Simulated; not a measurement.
**C₃H₉N: up Jacob's ladder to CCSD(T)**

How much do the methods differ for C₃H₉N? The plan is to run it at one geometry with functionals of several rungs and with coupled cluster. The yardstick is the atomisation energy at the CCSD(T) limit.

Program: an electronic-structure code, Gaussian basis. Level of theory: functionals in def2-TZVPP, the program's frozen cores in correlated methods. These are calculated values, not measurements.

Plan: LDA (SPW92), PBE-D4, revPBE-D4, BLYP-D4, r2SCAN-D4, B97M-V, PBE0-D4, B3LYP-D4, r2SCANh-D4, r2SCAN0-D4, HSE06-D4, BHLYP-D4, CAM-B3LYP-D4, LC-ωPBE, ωB97X-V, ωB97M-V, B2PLYP, PBE-QIDH; CCSD(T)/def2-SVP; CCSD(T)/def2-TZVPP; MP2/def2-QZVPP; extrapolation to the limit; RPA on PBE.

## Step 1: Structure used throughout

An earlier PBE0-D4 in a triple-zeta def2 set relaxation fixed the geometry.

SMILES `CN(C)C`, 13 atoms, charge 0, spin multiplicity 1.

Atoms are counted from 1 here; the program's logs count them from 0.

Bond lengths: C1–N2 1.442 Å, C1–H5 1.092 Å, C1–H6 1.092 Å, C1–H7 1.107 Å, N2–C3 1.442 Å, N2–C4 1.442 Å, C3–H8 1.092 Å, C3–H9 1.107 Å, C3–H10 1.092 Å, C4–H11 1.092 Å, C4–H12 1.092 Å, C4–H13 1.107 Å. Angles: N2–C1–H5 109.9°, N2–C1–H6 109.9°, N2–C1–H7 112.8°, H5–C1–H6 108.1°, H5–C1–H7 107.9°, H6–C1–H7 107.9°, C1–N2–C3 111.5°, C1–N2–C4 111.5°, C3–N2–C4 111.5°, N2–C3–H8 109.9°, N2–C3–H9 112.8°, N2–C3–H10 109.9°, H8–C3–H9 107.9°, H8–C3–H10 108.1°, H9–C3–H10 107.9°, N2–C4–H11 109.9°, N2–C4–H12 109.9°, N2–C4–H13 112.8° and more.

## Step 2: LDA

This LDA is Slater exchange with PW92 correlation.

in.yaml reads:

```yaml
crystal:
  periodic: [false, false, false]
  atoms:
    - {symbol: C, position_ang: [-0.521754, 1.002373, -0.780636]}
    - {symbol: N, position_ang: [-0.421412, -0.038474, 0.212334]}
    - {symbol: C, position_ang: [0.542700, 0.295841, 1.231233]}
    - {symbol: C, position_ang: [-0.130492, -1.315889, -0.390176]}
    - {symbol: H, position_ang: [-1.296814, 0.750050, -1.508009]}
    - {symbol: H, position_ang: [-0.797202, 1.946280, -0.304590]}
    - {symbol: H, position_ang: [0.424329, 1.161967, -1.332041]}
    - {symbol: H, position_ang: [0.268165, 1.239184, 1.708927]}
    - {symbol: H, position_ang: [1.569395, 0.401875, 0.832175]}
    - {symbol: H, position_ang: [0.558514, -0.481429, 1.998732]}
    - {symbol: H, position_ang: [-0.905143, -1.570026, -1.117351]}
    - {symbol: H, position_ang: [-0.115389, -2.094513, 0.375963]}
    - {symbol: H, position_ang: [0.845304, -1.331939, -0.911863]}
basis:
  gaussian: {orbitals: def2-TZVPP}
hamiltonian: {xc: lda}
output: {orbitals: {seedname: orbitals}}
```

Launch:

```
$ dft run in.yaml --threads 4 --pin off --events-out ev --progress --plain --max-ram 10444MiB
```

Further steps of the session: PBE-D4 (GGA); revPBE-D4 (GGA); BLYP-D4 (GGA); r2SCAN-D4 (meta-GGA); B97M-V (meta-GGA); PBE0-D4 (hybrid); B3LYP-D4 (hybrid); r2SCANh-D4 (hybrid); r2SCAN0-D4 (hybrid); HSE06-D4 (hybrid); BHLYP-D4 (hybrid); CAM-B3LYP-D4 (range-separated); LC-ωPBE (range-separated); ωB97X-V (range-separated); ωB97M-V (range-separated); B2PLYP (double hybrid); PBE-QIDH (double hybrid); CCSD(T) in def2-SVP; CCSD(T) in def2-TZVPP; MP2 in def2-QZVPP; RPA on PBE orbitals.

Before running them: what should the planned runs give, taken together? Wanted: atomisation energy, CCSD(T)/CBS; farthest beyond LDA; mean size of error, GGA; mean size of error, meta-GGA; mean size of error, hybrid; mean size of error, range-separated; mean size of error, double hybrid; gap, smallest and largest; T1 diagnostic.

As calculated:

| quantity | value |
| --- | --- |
| atomisation energy, CCSD(T)/CBS | 50.338 eV |
| functionals within 0.252 eV (0.5 %) | revPBE-D4, BLYP-D4, r2SCAN-D4, B97M-V, B3LYP-D4, r2SCANh-D4, LC-ωPBE, ωB97X-V, ωB97M-V, PBE-QIDH |
| farthest beyond LDA | BHLYP-D4 (-1.045 eV) |
| mean size of error, GGA | 0.359 eV |
| mean size of error, meta-GGA | 0.034 eV |
| mean size of error, hybrid | 0.429 eV |
| mean size of error, range-separated | 0.204 eV |
| mean size of error, double hybrid | 0.316 eV |
| gap, smallest and largest | 5.08 eV (LDA (SPW92)), 12.09 eV (LC-ωPBE) |
| T1 diagnostic | 0.0091 |
| triples share of the correlation energy | 3.7 % |

In words: The LDA atomisation energy is off by 6.943 eV (14 %): it overbinds. PBE-D4 misses by +0.955 eV. Double hybrids carry the basis error of their MP2 part in triple zeta, and no dispersion term here, so their miss is partly the set-up's. The rungs meta-GGA, range-separated miss on average by less than the doubt on the reference (0.252 eV), so they tie. Misses under about 0.252 eV are within the doubt on the reference itself, which lacks core-valence correlation, relativity and higher excitations. Hartree-Fock recovers 74 % of the binding; the rest is correlation. CCSD(T) in def2-SVP is off by -2.179 eV, so the small basis spoils what the method gains. The gap grows from 5.1 to 12.1 eV across the functionals, mostly with the share of exact exchange. Against the measured enthalpy of formation, CCSD(T)/CBS is off by +0.044 eV and PBE-D4 by -0.912 eV. Left out at every level are anharmonicity, which would lower the calculated values a little, and the spin-orbit lowering of the C atoms, which would raise them a little; core-valence correlation, missing in the reference, would lower it.

**Sources of the measured values.**

Trimethylamine, N(CH₃)₃: measured properties of the free molecule

In trimethylamine three methyl groups are joined to nitrogen by single bonds in a pyramid, with a lone pair at the apex. All the values below are compiled ones from reference works. For the skeleton, a C–N length of 1.47 Å and a C–N–C angle of 109° are given [6]; both are old, rounded values, and later work gives a slightly shorter bond and an angle of about 111°, so they are no test of a computed geometry.

The pyramid leaves a small total dipole moment, 0.612 D [2]. The first electron is removed from the lone pair, with an adiabatic ionization energy of 7.82 eV and a vertical one of 8.53 eV [1]. The difference of 0.71 eV reflects the flattening of the pyramid in the cation, so a calculation at the fixed neutral geometry belongs beside the vertical value only.

The methyl protons give an NMR shift of 2.1 ppm [5], suited to a coarse comparison.

For the gas at 298.15 K, the formation enthalpy from the elements is −5.81 kcal/mol and the standard entropy 68.6 cal/(mol K) [3]. Combustion of the gas to CO₂, N₂ and liquid water has an enthalpy of −2443.1 kJ/mol [4]. With the usual formation enthalpies of CO₂ and water, this leads to a formation enthalpy less negative than the listed one, which is an older value, by about 0.6 kJ/mol.

Sources

[1] a printed reference work, on ionization energies and electron affinities of organic molecules
[2] a printed reference work, on electric dipole moments of carbon-containing molecules
[3] a printed reference work, on physical properties and handling of methylamines
[4] a printed reference work, on combustion and vaporisation enthalpies of simple compounds
[5] a printed reference work, on proton NMR shifts, units and azeotrope tables
[6] a printed reference work, on structures of covalent nitrogen compounds and metal amides

Active Thermochemical Tables 1.112 reports, for the gas of C3H9N at 298.15 K: enthalpy of formation -24.02 ± 0.64 kJ/mol.

Timing: 23 of the runs behind this (inputs of 13 atoms) took 1.4 s to 2.4 min of wall time each (median 4.2 s), on 4 threads of Intel Xeon Platinum 8488C. Of these: revPBE-D4/def2-TZVPP single point, 2.1 s; PBE-D4/def2-TZVPP single point, 2.6 s; r2SCAN0-D4/def2-TZVPP single point, 3.6 s; CCSD(T)/def2-SVP single point, 4.3 s; wB97M-V/def2-TZVPP single point, 8.5 s; PBE0-D4/def2-TZVP vibrational analysis, 2.4 min. Each time covers all that its run computed. The hosts were shared with other jobs. The program was a development build.
